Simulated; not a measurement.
# Sulfur hexafluoride (SF6): geometry and vibrations

What shape does sulfur hexafluoride (SF6) take? The plan is to relax it, check the end point by its vibrations and derive ideal-gas thermochemistry, and look at its orbitals and charge.

The runs use an electronic-structure code, Gaussian basis; RKS PBE0-D4/def2-TZVP.

The runs, in order: relaxation at PBE0-D4/def2-TZVP; harmonic vibrations at the same level; a single point in def2-TZVPP for the fields.

**1. The starting structure**

SMILES `FS(F)(F)(F)(F)F`, 7 atoms, charge 0, spin multiplicity 1.

Atoms are counted from 1 here; the program's logs count them from 0.

Bond lengths: F1–S2 1.591 Å, S2–F3 1.590 Å, S2–F4 1.590 Å, S2–F5 1.590 Å, S2–F6 1.590 Å, S2–F7 1.590 Å. Angles: F1–S2–F3 90.0°, F1–S2–F4 90.0°, F1–S2–F5 180.0°, F1–S2–F6 90.0°, F1–S2–F7 90.0°, F3–S2–F4 180.0°, F3–S2–F5 90.0°, F3–S2–F6 90.0°, F3–S2–F7 90.0°, F4–S2–F5 90.0°, F4–S2–F6 90.0°, F4–S2–F7 90.0°, F5–S2–F6 89.9°, F5–S2–F7 90.1°, F6–S2–F7 180.0°.

Geometry (Å):

| atom | x (Å) | y (Å) | z (Å) |
| --- | --- | --- | --- |
| F1 | -0.5753 | -1.3297 | 0.6565 |
| S2 | 0.0000 | 0.0001 | 0.0000 |
| F3 | 1.1834 | 0.0128 | 1.0619 |
| F4 | -1.1826 | -0.0127 | -1.0626 |
| F5 | 0.5742 | 1.3297 | -0.6559 |
| F6 | -0.8929 | 0.8730 | 0.9844 |
| F7 | 0.8933 | -0.8732 | -0.9844 |

The start is a GFN2-xTB geometry.

**2. Relaxation at PBE0-D4/def2-TZVP**

The input, in.yaml:

```yaml
crystal:
  periodic: [false, false, false]
  atoms:
    - {symbol: F, position_ang: [-0.575340, -1.329720, 0.656500]}
    - {symbol: S, position_ang: [-0.000020, 0.000060, 0.000020]}
    - {symbol: F, position_ang: [1.183370, 0.012840, 1.061880]}
    - {symbol: F, position_ang: [-1.182600, -0.012690, -1.062560]}
    - {symbol: F, position_ang: [0.574230, 1.329720, -0.655870]}
    - {symbol: F, position_ang: [-0.892920, 0.873020, 0.984420]}
    - {symbol: F, position_ang: [0.893280, -0.873220, -0.984390]}
basis:
  gaussian: {orbitals: def2-TZVP}
hamiltonian: {xc: pbe0, dispersion: d4}
relax: {f_tol: 0.005, max_steps: 150}
```

On the command line:

```bash
$ dft run in.yaml --threads 2 --pin off --events-out ev --progress --plain --max-ram 32768MiB --backend cuda --devices 0, --max-vram 18GiB
```

Further steps of the session: Vibrations by finite differences; Orbitals, density and potential.

Q: Predict the results of all the runs planned. Wanted: point group; shift from the start; total energy; dispersion term; dipole moment; lowest, highest wavenumber; zero-point energy; HOMO, LUMO.

**Answer**, as computed:

| quantity | value |
| --- | --- |
| point group | Oh |
| steps | 5 |
| shift from the start (rms) | 0.023 Å |
| total energy | -27123.9639 eV |
| dispersion term | -127 meV |
| dipole moment | 0.00 D |
| lowest, highest wavenumber | 344, 961 cm⁻¹ |
| zero-point energy | 56.1 kJ/mol |
| entropy at 298.15 K | 291.9 J/(mol K) |
| HOMO, LUMO | -12.37, -1.05 eV |

In words: The atoms moved 0.023 Å (rms) from the start; the bond that changed most is F1–S2, from 1.591 to 1.565 Å. No mode is imaginary: a true minimum at this level. The stiffest mode, 961 cm⁻¹, is an S–F stretch. The largest Mulliken charge, +1.02 e, sits on S2. The HOMO lies mostly on F6, F7 about 25 % each; 4 F atoms about 12 % each and the LUMO on S2 34 %; 6 F atoms about 11 % each.

**Sources of the measured values.**

The fluorine K-edge absorption of SF₆ gas was measured by photoion yield, with the photon energy calibrated against the Kγ line of helium-like oxygen. The first resonance, a₁g, lies at 688.448 ± 0.06 eV [1]. Earlier measurements tabulated with it fall within about 0.6 eV on either side [1]. Further peaks follow at 692.082, 694.217 and 696.296 eV, each ± 0.06 eV [1], and a t₂g resonance at 699.446 eV [3]. The middle three are blends, so each maximum is better compared with a simulated band than with a single transition. The accompanying TDDFT spectrum was shifted to match the first resonance [3], and therefore does not test its absolute energy.

For F 1s ionisation, an earlier XPS value of 694.6 eV is quoted beside an edge energy about 2.4 eV higher from the calibrated work [1]. The XPS value is the closer to the usual figure of about 695 eV. If it holds, the 696.296 eV peak lies above the threshold.

Hard X-ray photoelectron spectra of the gas show states with two 1s holes and one electron promoted to an empty valence orbital. Relative to the neutral ground state, the fluorine peaks lie near 1478.5 and 1485.0 eV, and the sulphur peak near 5168.5 eV with a shoulder near 5171.0 eV, all ± 0.7 eV [4]. Relativity raises the sulphur energies appreciably, so a calculation must include it.

Potassium-ion energy loss in K + SF₆ collisions gives vertical electron affinities of −2.77 ± 0.14 and −6.33 ± 0.10 eV from fitted peaks [2]. The second is related to a dissociative attachment resonance near 5.4 eV that yields F⁻, a mismatch of 0.9 eV being considered acceptable [2].

A weak feature at lower energy loss gives 0.95 ± 0.11 eV, attributed to intact SF₆⁻ and found to agree with earlier adiabatic affinities [2]. Its reading as a vertical affinity is doubtful, because the S–F bonds lengthen markedly on attachment. An earlier adiabatic value of 0.32 ± 0.15 eV at 0 K, also quoted there [2], is far below the usual value of about 1.0 eV.

Sources

[1] "A new benchmark of soft X-ray transition energies of Ne, CO2, and SF6: paving a pathway towards ppm accuracy" (2022, doi:10.1140/epjd/s10053-022-00355-0)
[2] "SF6 Negative Ion Formation in Charge Transfer Experiments" (2024, doi:10.3390/molecules29174118)
[3] "A new benchmark of soft X-ray transition energies of Ne, CO$_2$, and SF$_6$: paving a pathway towards ppm accuracy" (2022, arXiv:2203.03725)
[4] "Cationic double K-hole pre-edge states of CS2 and SF6" (2017, doi:10.1038/s41598-017-13607-6)

From a printed reference work, monograph, original work of 1975, for the gas of F6S: vibrational band 615 cm⁻¹.

From a printed reference work, monograph, original work of 1978, for the gas of F6S: vibrational band 948 cm⁻¹.

CRC Handbook of Chemistry and Physics reports, for the gas of F6S at 298.15 K: entropy 291.5 J/mol/K.
